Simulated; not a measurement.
# AlN (P6_3mc): from the first guess to the electronic structure, part 4 of 4

Aim: bring AlN (P6_3mc) to zero pressure, then compute its bands, density of states and charges.

DFT r²SCAN, scalar-relativistic, plane waves, PAW (the target; the first runs use scalar-relativistic PBE). The steps go on from the part before.

**6. The volume search in one table**

| step | level | mesh | relaxed | volume (Å³/atom) | pressure (GPa) |
| --- | --- | --- | --- | --- | --- |
| 2 | PBE | 8×8×4 | all | 10.649 | -0.06 |
| 3 | r²SCAN | 8×8×6 | shape, atoms | 10.649 | -4.69 |
| 4 | r²SCAN | 8×8×6 | shape, atoms | 10.316 | 1.81 |
| 5 | r²SCAN | 8×8×6 | shape, atoms | 10.403 | 0.01 |

How the cell compares, before and after:

| cell as typed | before | after | change |
| --- | --- | --- | --- |
| a (Å) | 3.121 | 3.107 | -0.5 % |
| b (Å) | 3.121 | 3.107 | -0.5 % |
| c (Å) | 4.995 | 4.978 | -0.3 % |
| volume (Å³/atom) | 10.535 | 10.403 | -1.3 % |
| shortest distance (Å) | 1.891 | 1.888 | -0.2 % |
| space group | P6_3mc | P6_3mc | same |

**7. The electronic structure**

The input, input.yaml:

```yaml
crystal:
  lattice:
    - [3.1067847149, 0.0, 0.0]
    - [-1.5533923575, 2.6905544872, 0.0]
    - [0.0, 0.0, 4.9780453772]
  atoms:
    - { symbol: Al, position: [0.3333333333, 0.6666666667, 0.0016092452] }
    - { symbol: Al, position: [0.6666666667, 0.3333333333, 0.5016092452] }
    - { symbol: "N", position: [0.3333333333, 0.6666666667, 0.3833907548] }
    - { symbol: "N", position: [0.6666666667, 0.3333333333, 0.8833907548] }
basis:
  ecutwfc: 500
  ecutrho_ratio: 4
kpoints:
  mp_grid: { grid: [8, 8, 6] }
  band_path:
    path:
      - [[0.0, 0.0, 0.0], [0.5, 0.0, 0.0], [0.33333333, 0.33333333, 0.0], [0.0, 0.0, 0.0], [0.0, 0.0, 0.5], [0.5, 0.0, 0.5], [0.33333333, 0.33333333, 0.5], [0.0, 0.0, 0.5]]
      - [[0.5, 0.0, 0.5], [0.5, 0.0, 0.0]]
      - [[0.33333333, 0.33333333, 0.5], [0.33333333, 0.33333333, 0.0]]
    npoints: 14
hamiltonian:
  xc: r2scan
scf:
  occupations: { method: gaussian, width: 0.05 }
  n_extra_bands: 15
output:
  forces: true
  stress: true
  eigenvalues: true
  populations: true
  dos: { projected: true, de: 0.02, nscf_kmesh: { grid: [12, 12, 9] } }
  bader: true
  write_density: true
  write_potential: true
  elf: true
  volumetric_format: npy
```

The run is started by

```console
> dft run input.yaml --threads 4 --pin off --max-ram 7168MiB --backend cpu --events-out ev --progress --plain --runs-dir out
```

Standard output:

```text
Warning: RAYON_NUM_THREADS=4 ignored (pool sized by the plan → 4); use --threads N
scf.n_extra_bands = 15 over 8 filled bands (N_el = 16.0): the run solves 23 bands
Engine: dft, x86_64-unknown-linux-gnu
Pseudopotentials: kind: paw
Pseudopotential: Al, paw, valence charge 3, recommended cutoff 500 eV (meta_gga), Al.paw
Pseudopotential: N, paw, valence charge 5, recommended cutoff 500 eV (meta_gga), N.paw
Functional definition: r2SCAN
  parameter k0 = 0.174
  parameter k1 = 0.065
  parameter a1 = 4.9479
  exchange = r2scan_x(k0 = k0, k1 = k1, a1 = a1)
  correlation = r2scan_c
Crystal: 4 atoms, lattice volume = 41.611 Å³
Basis set: ecut = 500 eV, 1087 PW (Γ), exchange–correlation on 96×96×160 points (64 copies of the dense FFT grid, shifted against one another)
Bands: 23, of which v1, the nominal top of the filled ones, is band 8 counted from 1 (7 counted from 0)
Symmetry: 12 space group operations
Space group: P63mc (ITA 186), of the structure as read, at distance tolerance 3.5e-5 Å
k-points: 40 of 384 (time reversal used)
Non-local potential: Al, projectors of the file, l = 0: 2, l = 1: 2, l = 2: 1
Non-local potential: N, projectors of the file, l = 0: 2, l = 1: 2, l = 2: 1
PAW form: soft (Blöchl's): semilocal exchange-correlation on the pseudo side does not see the compensation charge
PAW frozen core: Al, regenerated for the run's functional (the file was generated under x = pbe(κ = 0.804, μ = 0.2195149727645171), c = pbe(β = 0.06672455060314922))
PAW frozen core: N, regenerated for the run's functional (the file was generated under x = pbe(κ = 0.804, μ = 0.2195149727645171), c = pbe(β = 0.06672455060314922))
PAW one-centre angular grid: Al, 302 points (default); XC on 160 Gauss nodes
PAW one-centre angular grid: N, 302 points (default); XC on 160 Gauss nodes
Initial density: superposition of atomic densities (neutral atoms: chi_scale 0, normalization atom), corrected by the library's trained network
Initial wavefunctions: pseudopotential atomic-orbital guess
Functional: x = r2scan, c = r2scan; τ floored in thin density (d = 2e-4 eV/Å³)
SCF iter   1: F=—  HF=-1856.828075 eV  |F-HF|=—  |Δ(HF+E_count)|=         —  Δρ=6.56e-3  dr2=1.76e-2  dr2_τ=3.14e-1  ethr=1.77e-3  ⟨swp⟩=5.6  Hψ=4867  notcnv=0  defer=38
preconditioner: auto → none  [insulator: Δε(μ)=4.779 eV  Ē_g=21.157 eV  σ=0.050 eV  W_gap=1.00  n_scr=2 (ndim 8)  ℏωp=23.0 eV  f_vac=0.000  D(μ)=0.00/eV (n_scr^D=0)  ε∞_Penn≈2.2]
SCF iter   2: F=—  HF=-1856.970682 eV  |F-HF|=—  |Δ(HF+E_count)|=   1.43e-1  Δρ=4.49e-3  dr2=3.79e-3  dr2_τ=2.88e-4  ethr=1.10e-4  ⟨swp⟩=2.2  Hψ=1849  notcnv=0  defer=320
SCF iter   3: F=—  HF=-1856.970354 eV  |F-HF|=—  |Δ(HF+E_count)|=   3.28e-4  Δρ=6.65e-4  dr2=1.35e-4  dr2_τ=5.77e-5  ethr=2.37e-5  ⟨swp⟩=1.4  Hψ=626  notcnv=0  defer=320
SCF iter   4: F=—  HF=-1856.970342 eV  |F-HF|=—  |Δ(HF+E_count)|=   1.23e-5  Δρ=1.82e-4  dr2=1.45e-5  dr2_τ=8.51e-7  ethr=8.46e-7  ⟨swp⟩=2.6  Hψ=889  notcnv=0  defer=320
SCF iter   5: F=—  HF=-1856.970337 eV  |F-HF|=—  |Δ(HF+E_count)|=   4.87e-6  Δρ=4.47e-5  dr2=9.80e-7  dr2_τ=9.93e-8  ethr=9.04e-8  ⟨swp⟩=2.2  Hψ=884  notcnv=0  defer=320
SCF iter   6: F=—  HF=-1856.970337 eV  |F-HF|=—  |Δ(HF+E_count)|=   1.50e-8  Δρ=2.03e-5  dr2=2.02e-7  dr2_τ=3.69e-9  ethr=6.25e-10  ⟨swp⟩=12.6  Hψ=6329  notcnv=0
SCF iter   7: F=-1856.970337 eV  HF=-1856.970337 eV  |F-HF|=8.97e-9  |Δ(HF+E_count)|=   1.91e-8  Δρ=5.90e-6  dr2=1.70e-8  dr2_τ=4.03e-10  ethr=6.25e-10  ⟨swp⟩=6.6  Hψ=2750  notcnv=0
SCF 1 converged in 7 iterations: F = -1856.970337 eV  dr2 = 1.70e-8
NSCF: frozen V_eff on 129 k-points
NSCF: frozen V_eff on 95 k-points
SCF converged after 7 iterations
Free energy (F): -1856.970337 eV
Harris-Foulkes:  -1856.970337 eV  (|F-HF|=8.97e-9)
Internal energy: -1856.970337 eV  (E = F + TS)
E sigma→0 (E₀):  -1856.970337 eV
Fermi energy:    9.371070 eV
--- Per-component energies (eV) ---
  E_band       = 23.152731
  E_kinetic    = 321.373034
  E_local      = -448.695922  (includes V_loc(G=0)·N_el)
  E_nonlocal   = 108.522848
  E_hartree    = 157.351387
  E_xc         = -197.826026
  E_vxc        = -238.491489  (∫ρ·V_xc dr)
  E_paw        = -1204.936369  (= ΣΔE_a)
  E_vpaw       = -47.058846  (= ΣTr[D̂ρ^β])
  E_aug_tail   = 0.000038  (compensation charges beyond the density's cutoff)
  E_vtau       = 12.803223  (kinetic-family band-sum trace: ∫τ·v_τ [+ j·A + Jᵃ·Aᵃ] dr)
  E_ewald      = -592.579981
  E_core_change = -0.179345  (= ΣΔE_core)
  E_smearing   = -0.000000  (= −TS)
  E_closure    = 0.000000  (closes the sum)
  Σ components = -1856.970337   (vs F -1856.970337, Δ=0.00e0)
--- Forces (eV/Å), atoms counted from 1 ---
  atom   1  Al    -0.00000000    -0.00000000     0.00964033
  atom   2  Al     0.00000000     0.00000000     0.00964033
  atom   3  N     -0.00000000     0.00000000    -0.00945321
  atom   4  N     -0.00000000    -0.00000000    -0.00945321
  max |Σ_I F_I| component: 3.74e-4 eV/Å
--- Stress (GPa, compression-positive) ---
        0.030714      -0.000000      -0.000000
       -0.000000       0.030714      -0.000000
       -0.000000      -0.000000      -0.037218
  P = ⅓ Tr σ = 0.0081 GPa (0.081 kbar)
--- Band table (eV; the first three rows and the last of 40) ---
  k-point 0: bands = ["-9.0528", "-6.9381", "0.8614", "6.0417", "6.0417", "6.7046", "6.7046", "6.9325", "11.8096", "14.4559", "18.5329", "18.9807", "18.9807", "21.0364", "21.0590", "21.0590", "22.3300", "22.3300", "22.8251", "25.2349", "25.2349", "27.5719", "30.9489"]
  k-point 1: bands = ["-8.9460", "-7.1365", "1.2306", "6.0837", "6.0837", "6.3345", "6.6578", "6.6578", "12.3039", "14.5150", "18.3491", "18.9413", "18.9413", "20.2517", "20.6390", "20.6390", "22.8211", "22.8211", "23.5788", "25.9655", "25.9655", "27.6191", "30.0731"]
  k-point 2: bands = ["-8.6371", "-7.6153", "2.2106", "5.0250", "6.2003", "6.2003", "6.5317", "6.5317", "13.2912", "14.5432", "18.0636", "18.9848", "18.9848", "19.0832", "19.8910", "19.8910", "24.0993", "24.0993", "24.8296", "27.2527", "27.3311", "27.3311", "28.4635"]
  k-point 39: bands = ["-6.5842", "-6.5842", "1.8592", "1.8592", "3.3839", "3.3839", "6.0797", "6.0797", "14.5223", "14.5223", "16.2150", "16.2150", "19.6796", "19.6796", "21.6462", "21.6462", "24.3876", "24.3876", "26.6241", "26.6241", "31.4761", "31.4761", "33.8889"]
--- Löwdin populations: 4 sites ---
  site symbol       q [e]
     0     Al      1.8483
     1     Al      1.8483
     2      N      6.0812
     3      N      6.0812
  spilling = 0.008804 (of n_electrons = 16.000000)
--- Bader charges: 4 sites ---
  site symbol  charge [e]  shift [e]
     0     Al      2.4868     0.0013
     1     Al      2.4868     0.0013
     2      N     -2.4868     0.0013
     3      N     -2.4868     0.0013
  estimated error of the sums over rays = 4.9e-4 e
```

Wall time 34 s (4 threads of Intel Xeon Platinum 8259CL at 2.50GHz (Skylake/Cascade Lake), shared host); peak memory 0.49 GiB.

In short: volume 10.403 Å³/atom, pressure 0.01 GPa, gap on the mesh 4.88 eV.

Levels next to the Fermi level at the named points, in eV from the valence-band top:

| point | filled | empty |
| --- | --- | --- |
| Γ | -0.23 -0.23 0.00 | 4.88 7.52 |
| M | -2.15 -1.77 -0.71 | 6.45 6.57 9.03 |
| K | -2.52 -2.41 -2.41 | 5.70 9.15 |
| A | -0.57 -0.57 -0.57 | 7.23 7.23 |
| L | -1.50 -1.40 -1.40 | 6.00 6.00 |
| H | -3.92 -0.81 -0.81 | 8.15 8.15 8.64 |


Highest filled and lowest empty level along the path:

| distance (1/Å) | highest filled (eV) | lowest empty (eV) |
| --- | --- | --- |
| 0.00 | 0.00 | 4.88 |
| 0.42 | -0.20 | 6.30 |
| 0.83 | -0.61 | 6.91 |
| 1.22 | -0.73 | 6.45 |
| 1.46 | -1.37 | 6.25 |
| 1.70 | -2.09 | 5.81 |
| 2.03 | -1.87 | 5.92 |
| 2.52 | -0.60 | 7.58 |
| 3.00 | -0.04 | 5.29 |
| 3.33 | -0.25 | 5.10 |
| 3.55 | -0.36 | 6.07 |
| 3.78 | -0.53 | 7.08 |
| 4.15 | -0.77 | 7.67 |
| 4.57 | -1.27 | 6.71 |
| 4.99 | -1.40 | 6.00 |
| 5.23 | -1.04 | 6.49 |
| 5.47 | -0.86 | 7.49 |
| 5.76 | -0.83 | 7.93 |
| 6.24 | -1.21 | 7.33 |
| 6.72 | -0.74 | 7.63 |
| 7.06 | -1.28 | 5.87 |
| 7.28 | -1.04 | 5.67 |
| 7.51 | -0.76 | 6.22 |
| 7.69 | -0.83 | 7.94 |
| 7.91 | -1.33 | 6.78 |
| 8.14 | -2.16 | 5.87 |

The density of states, summed over windows 1 eV wide (valence-band top at zero):

| from | to | total | N 2p | Al 3p | Al 3s | N 2s |
| --- | --- | --- | --- | --- | --- | --- |
| -7 | -6 | 0.00 | 0.00 | 0.00 | 0.00 | 0.00 |
| -6 | -5 | 1.20 | 0.77 | 0.23 | 0.18 | 0.03 |
| -5 | -4 | 2.05 | 1.36 | 0.32 | 0.27 | 0.09 |
| -4 | -3 | 1.32 | 0.94 | 0.21 | 0.11 | 0.06 |
| -3 | -2 | 1.98 | 1.52 | 0.30 | 0.09 | 0.04 |
| -2 | -1 | 3.11 | 2.61 | 0.37 | 0.06 | 0.02 |
| -1 | 0 | 2.34 | 2.12 | 0.15 | 0.01 | 0.00 |
| 0 | 1 | 0.00 | 0.00 | 0.00 | 0.00 | 0.00 |
| 1 | 2 | 0.00 | 0.00 | 0.00 | 0.00 | 0.00 |
| 2 | 3 | 0.00 | 0.00 | 0.00 | 0.00 | 0.00 |
| 3 | 4 | 0.00 | 0.00 | 0.00 | 0.00 | 0.00 |
| 4 | 5 | 0.00 | 0.00 | 0.00 | 0.00 | 0.00 |
| 5 | 6 | 0.15 | 0.01 | 0.06 | 0.02 | 0.04 |
| 6 | 7 | 1.59 | 0.17 | 0.85 | 0.09 | 0.25 |
| 7 | 8 | 1.55 | 0.22 | 0.80 | 0.08 | 0.24 |

Density in a lattice plane of the grid's cell (edges 3.11 and 4.98 Å, at 0.333 of the third edge), which holds Al and N.

Values in e/Å³, 12 rows by 8 columns:
```
0.43 0.18 0.23 0.62 2.06 3.55 3.36 1.38
0.35 0.15 0.18 0.52 1.79 3.39 3.08 1.18
0.20 0.09 0.11 0.28 0.76 1.45 1.25 0.55
0.13 0.08 0.09 0.16 0.32 0.46 0.43 0.26
0.17 0.16 0.16 0.17 0.13 0.10 0.10 0.14
0.31 0.35 0.35 0.28 0.11 0.06 0.06 0.17
0.43 0.55 0.53 0.39 0.18 0.07 0.09 0.25
0.35 0.47 0.45 0.32 0.19 0.11 0.13 0.22
0.20 0.27 0.25 0.18 0.12 0.09 0.10 0.13
0.13 0.15 0.14 0.12 0.11 0.11 0.11 0.11
0.16 0.12 0.13 0.19 0.28 0.37 0.35 0.25
0.31 0.15 0.18 0.41 0.93 1.62 1.42 0.71
```
Columns run along the first of these edges and rows up along the second, over one cell in 8 and 12 even steps from the bottom left corner. Atoms in the plane (fractional): Al at (0.67, 0.50), N at (0.67, 0.88).

ELF in the same plane.

Values, 12 rows by 8 columns:
```
0.75 0.20 0.37 0.82 0.80 0.25 0.47 0.84
0.65 0.16 0.30 0.74 0.79 0.39 0.55 0.81
0.42 0.08 0.15 0.57 0.81 0.86 0.86 0.76
0.15 0.07 0.09 0.24 0.60 0.76 0.74 0.48
0.25 0.35 0.33 0.20 0.06 0.04 0.04 0.08
0.66 0.68 0.69 0.56 0.05 0.03 0.03 0.17
0.74 0.74 0.75 0.69 0.23 0.02 0.01 0.42
0.65 0.69 0.68 0.59 0.30 0.07 0.09 0.42
0.42 0.56 0.53 0.35 0.14 0.07 0.08 0.19
0.15 0.27 0.24 0.13 0.10 0.12 0.12 0.10
0.24 0.09 0.12 0.33 0.54 0.61 0.60 0.49
0.67 0.14 0.28 0.76 0.83 0.79 0.80 0.82
```
Columns run along the first of these edges and rows up along the second, over one cell in 8 and 12 even steps from the bottom left corner. Atoms in the plane (fractional): Al at (0.67, 0.50), N at (0.67, 0.88).

Both are smooth fields of the valence electrons: close to the nuclei they are not physical.

The highest ELF values outside the cores: 0.89 on the N–Al line, 0.8 Å from N.

**8. Results**

The summary covers parts 1 to 4. Changes of volume or cell count from the first structure of part 1.

```
                     quantity                                                                       value
                  space group                                                            P6_3mc (No. 186)
            conventional cell  a = 3.107 Å, b = 3.107 Å, c = 4.978 Å, α = 90.00°, β = 90.00°, γ = 120.00°
                       volume                                                              10.403 Å³/atom
                     pressure                                                                    0.01 GPa
                          gap                                                 4.88 eV on the path, direct
                Bader charges                                                         Al +2.49; N -2.49 e
highest ELF outside the cores                                                    0.89, about 0.8 Å from N
```

In words: Over the 4 runs shown the cell moved from 10.54 to 10.40 Å³/atom, a change of -1.3 %, where the pressure is zero within 0.01 GPa. r²SCAN puts the volume about 2 % below the PBE estimate, which also had a coarser mesh. It has a direct gap of 4.88 eV on the path (valence top at Γ, conduction bottom at Γ); the top 0.5 eV of the valence band is led by N 2p (97 % of the projected weight), the lowest 1.5 eV of the conduction band by Al 3p (61 % of the projected weight). It is the Kohn-Sham gap of a semilocal functional; such gaps usually fall short of measured ones. Bader charges reach 2.5 e, yet ELF peaks on the N–Al line (0.89): the bond is polar, with a covalent part. The Bader partition leaves Al most positive, at +2.49 e. Measured lattice constant a of AlN: 3.11197 Å (a printed reference work, monograph). This calculation gives 3.107 Å (-0.2 %). The calculation is for 0 K without zero-point motion. Against the measured lattice constant c of AlN, 4.9808 Å (quoted in “Self-assembly of well-separated AlN nanowires directly on sputtered metallic TiN films”, 2019, arxiv:1910.07391), the calculated 4.978 Å is off by -0.1 %. Measured gap of AlN: 6.034 eV (an exciton energy, a little under the gap; 10 K; quoted in “Self-assembly of well-separated AlN nanowires directly on sputtered metallic TiN films”, 2019, arxiv:1910.07391). This calculation gives 4.88 eV (-19.2 %). 2 values of this kind are on record (6.034 to 6.0343 eV); this one was drawn at random.
